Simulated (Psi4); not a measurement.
# B3LYP/jun-cc-pVTZ (sweep point 8) run of CO2 (carbon dioxide)

What is the vertical singlet–triplet gap of CO2 (carbon dioxide) at B3LYP/jun-cc-pVTZ (sweep point 8)? 

The results are computed with Psi4 1.11.

**Experimental background.**

High-resolution infrared absorption of the gas in a long-path cell gives band centres for ¹²C¹⁶O₂ of 1932.477 ± 0.004 cm⁻¹ (3ν₂) and 2076.890 ± 0.003 cm⁻¹ (ν₁+ν₂), two levels mixed by Fermi resonance [2]. The second lies a few hundredths of a cm⁻¹ above the position calculated in the same paper from earlier constants [2], more than its quoted error but immaterial for electronic structure. In ¹³C¹⁶O₂ the ν₁+ν₂ band is at 2037.093 ± 0.006 cm⁻¹ [2]. Hot bands of ¹²C¹⁶O₂, which are differences between excited levels, lie at 2093.356 ± 0.004 and 2129.769 ± 0.005 cm⁻¹ [2].

Rotational constants of the excited ¹²C¹⁶O₂ levels, for the c and d components of the l-doublets, are 0.390723 and 0.391677 cm⁻¹ (3ν₂) and 0.390377 and 0.391311 cm⁻¹ (ν₁+ν₂) [2]. The c component of ν₁+ν₂ in ¹³C¹⁶O₂ has 0.39004 cm⁻¹ [2], almost unchanged because carbon sits at the centre of mass. None of these is an equilibrium constant.

Coherent Raman spectra taken in a laminar methane/air diffusion flame show the ν₁/2ν₂ Fermi dyad at 1285 and 1388 cm⁻¹, with hot-band peaks at 1265 and 1409 cm⁻¹ [13]. Neither main peak is a pure symmetric stretch; the harmonic frequency falls between them.

Reference works give a C=O length of 1.162 Å from spectroscopy [9], an average dipole polarizability of 2.911 × 10⁻²⁴ cm³ [11] and a proton affinity of 540.5 kJ/mol [12]. For the gas they give a formation enthalpy of −94.1 kcal/mol at 298 K [4], a standard entropy of 213.6 J/(mol K) [14] and a room-temperature Cv of 6.86 cal/(mol K) [5].

Oxygen K-edge energies come from photoion yield, calibrated on X-ray emission of helium-like nitrogen, and carry ±0.04 eV. The main resonance is a barely resolved blend, fitted with O 1s→π* at 535.334 eV and a component tentatively assigned to 3sσ at 535.582 eV [3]. Rydberg peaks follow at 538.487 eV (3pπu) and 539.595 eV (3dπg) [8]. Between them, 538.720 eV is a blend of 3pσu and 3pπu, while 538.908 and 539.197 eV are both assigned to 4sσg with 3pσu [3], so these three test single transitions less sharply.

Complexation energies converted from infrared enthalpies in liquid argon are −19.8 ± 0.8 kJ/mol with trimethylamine, averaged over ¹²CO₂ and ¹³CO₂ [10], and −16.6 ± 0.8 kJ/mol with dimethyl ether, quoted from earlier work [10].

Two-photon photoelectron spectra from an X-ray laser put the double core-hole ionisation potentials at 1173.2 ± 1.6 eV (both holes in one O 1s shell) and 848.6 ± 1.6 eV (one each in O 1s and C 1s) [6]. Electron coincidence measurements place the former 3.75 ± 0.4 eV below its counterpart in CO [7].

The most doubtful value is the change of ¹³C shielding caused by helium at room temperature, 2.47 ± 0.21 ppm mL/mol after subtraction of an estimated bulk susceptibility term [1]. It stands well above the calculation in the same paper [1], by more than the errors given for the two.

Sources

[1] "Weak intermolecular interactions in gas-phase NMR" (2011, arXiv:1107.5261)
[2] "Absorption Bands of Carbon Dioxide From 5.3 to 4.6 Microns" (1963, doi:10.6028/jres.067A.020)
[3] "A new benchmark of soft X-ray transition energies of Ne, CO2, and SF6: paving a pathway towards ppm accuracy" (2022, doi:10.1140/epjd/s10053-022-00355-0)
[4] a printed reference work, on thermochemistry and bonding of p-block element oxides
[5] a printed reference work, on kinetic theory and specific heats of gases
[6] "Experimental Verification of the Chemical Sensitivity of Two-Site Double Core-Hole States Formed by an X-ray FEL" (2012, arXiv:1205.0423)
[7] "Specific chemical bond relaxation unravelled by analysis of shake-up satellites in the oxygen single site double core hole spectrum of CO$_2$" (2021, arXiv:2105.13918)
[8] "A new benchmark of soft X-ray transition energies of Ne, CO$_2$, and SF$_6$: paving a pathway towards ppm accuracy" (2022, arXiv:2203.03725)
[9] a printed reference work, on spectroscopic constants of small gas molecules
[10] "A Combined Experimental/Quantum-Chemical Study of Tetrel, Pnictogen, and Chalcogen Bonds of Linear Triatomic Molecules" (2021, doi:10.3390/molecules26226767)
[11] a printed reference work, on average electric dipole polarizabilities of molecules
[12] a printed reference work, on gas-phase proton affinities of small molecules
[13] "The ro-vibrational $\nu_2$ mode spectrum of methane investigated by ultrabroadband coherent Raman spectroscopy" (2023, arXiv:2307.12740)
[14] a printed reference work, on thermochemical and physical properties of inorganic compounds

The runs below aren't set against these values.

### 1 Starting point

CO2 has 3 atoms, charge 0, and is taken as a singlet. SMILES: `O=C=O`. The coordinates come from a GFN2-xTB relaxation.

Bond lengths: O1–C2 1.144 Å, C2–O3 1.144 Å. Angles: O1–C2–O3 180.0°.

### 2 A single-point energy at B3LYP/jun-cc-pVTZ (sweep point 8)

Contents of calc.dat:

```
memory 1.6 GB

molecule molecule1 {
  0 1
  O      0.367370    -1.079490     0.087210
  C      0.000170     0.000090     0.000100
  O     -0.367540     1.079400    -0.087300
  symmetry c1
}

set basis jun-cc-pVTZ
set puream true
set scf_type pk
set dft_radial_points 99
set dft_spherical_points 590

energy('b3lyp')
print_variables()
```

Command:

```
$ psi4 -i calc.dat -o calc.out -n 1
```

calc.out:

```text
[...]
  Running in c1 symmetry.
[...]
  Nuclear repulsion =   59.228958234147981
[...]
  Multiplicity = 1
[...]
  Nalpha       = 11
  Nbeta        = 11
[...]
    Number of basis functions: 117
[...]
   @RKS iter   1:  -188.50637214402019   -2.71118e-01   6.02981e-03 ADIIS/DIIS
[...]
   @RKS iter   8:  -188.66188956512647   -3.25179e-08   2.60657e-08 DIIS
[...]
    Orbital Energies [Eh]
    ---------------------
    Doubly Occupied:
       1A    -19.215352     2A    -19.215306     3A    -10.363209
       4A     -1.180734     5A     -1.141442     6A     -0.571176
       7A     -0.534217     8A     -0.534217     9A     -0.532504
      10A     -0.385036    11A     -0.385036
[...]
  @RKS Final Energy:  -188.66188956512647
   => Energetics <=
    Nuclear Repulsion Energy =             59.2289582341479814
    One-Electron Energy =                -374.5406555605920289
    Two-Electron Energy =                 144.9197991308891744
    DFT Exchange-Correlation Energy =     -18.2699913695715814
    Empirical Dispersion Energy =           0.0000000000000000
    VV10 Nonlocal Energy =                  0.0000000000000000
    Total Energy =                       -188.6618895651264722
[...]
 Multipole Moments:
 ------------------------------------------------------------------------------------
     Multipole            Electronic (a.u.)      Nuclear  (a.u.)        Total (a.u.)
 ------------------------------------------------------------------------------------
 L = 1.  Multiply by 2.5417464519 to convert [e a0] to [Debye]
 Dipole X            :          0.0002548           -0.0000008            0.0002541
 Dipole Y            :          0.0002588           -0.0000004            0.0002584
 Dipole Z            :          0.0000000           -0.0000000            0.0000000
 Magnitude           :                                                    0.0003624
[...]
```

Run time: 7.8 s. Hardware: 1 thread of Intel Xeon 6975P-C (Granite Rapids), shared host; peak memory 0.7 GiB.

### 3 The triplet at the same level

Contents of calc.in:

```
memory 1600 mb

molecule system {
  0 3
  O      0.367370    -1.079490     0.087210
  C      0.000170     0.000090     0.000100
  O     -0.367540     1.079400    -0.087300
  units angstrom
  symmetry c1
}

set {
  basis jun-cc-pVTZ
  reference uks
  puream true
  scf_type pk
  dft_radial_points 99
  dft_spherical_points 590
  maxiter 150
}

energy('b3lyp')
print_variables()
```

Command:

```
$ psi4 -n 1 calc.in calc.out
```

calc.out:

```text
[...]
  Running in c1 symmetry.
[...]
  Nuclear repulsion =   59.228958234147981
[...]
  Multiplicity = 3
[...]
  Nalpha       = 12
  Nbeta        = 10
[...]
    Number of basis functions: 117
[...]
   @UKS iter   1:  -188.26314519052983   -2.78915e-02   4.47666e-03 ADIIS/DIIS
[...]
   @UKS iter   9:  -188.35995711192118   -3.85241e-08   7.19567e-07 DIIS
[...]
   @S^2 Observed:                2.005211871E+00
[...]
    Orbital Energies [Eh]
    ---------------------
    Alpha Occupied:
       1A    -19.250158     2A    -19.250114     3A    -10.280549
       4A     -1.203308     5A     -1.168531     6A     -0.598054
       7A     -0.582933     8A     -0.556403     9A     -0.540366
      10A     -0.467719    11A     -0.413177    12A     -0.080638
    Alpha Virtual:
      13A     -0.024226    14A      0.027693    15A      0.033070
      16A      0.040489    17A      0.046983    18A      0.096572
      19A      0.117237    20A      0.117621    21A      0.121987
      22A      0.171231    23A      0.176951    24A      0.178621
      25A      0.187770    26A      0.189394    27A      0.215850
[...]
  @UKS Final Energy:  -188.35995711192118
   => Energetics <=
    Nuclear Repulsion Energy =             59.2289582341479814
    One-Electron Energy =                -374.1577407607132955
    Two-Electron Energy =                 144.8625060762270493
    DFT Exchange-Correlation Energy =     -18.2936806615828971
    Empirical Dispersion Energy =           0.0000000000000000
    VV10 Nonlocal Energy =                  0.0000000000000000
    Total Energy =                       -188.3599571119211760
[...]
 Multipole Moments:
 ------------------------------------------------------------------------------------
     Multipole            Electronic (a.u.)      Nuclear  (a.u.)        Total (a.u.)
 ------------------------------------------------------------------------------------
 L = 1.  Multiply by 2.5417464519 to convert [e a0] to [Debye]
 Dipole X            :         -0.0109422           -0.0000008           -0.0109430
 Dipole Y            :         -0.0037916           -0.0000004           -0.0037919
 Dipole Z            :          0.0000000           -0.0000000            0.0000000
 Magnitude           :                                                    0.0115814
[...]
```

Run time: 11 s. Hardware: 1 thread of Intel Xeon 6975P-C (Granite Rapids), shared host; peak memory 0.7 GiB.

### 4 Summary of results

Level: B3LYP/jun-cc-pVTZ (sweep point 8).

| quantity | value |
| --- | --- |
| singlet: total energy | -188.66189 Eh |
| singlet: dipole moment | 0.00 D |
| singlet: HOMO energy | -10.48 eV |
| singlet: LUMO energy | -0.51 eV |
| singlet: HOMO–LUMO gap | 9.97 eV |
| triplet: total energy | -188.35996 Eh |
| triplet: dipole moment | 0.03 D |
| triplet: HOMO energy (highest over α and β) | -2.19 eV |
| triplet: ⟨S²⟩ | 2.005 |
| vertical energy of the triplet above the singlet | 8.216 eV |

**Reading.** At this shape the triplet lies 8.22 eV (793 kJ/mol) above the singlet.
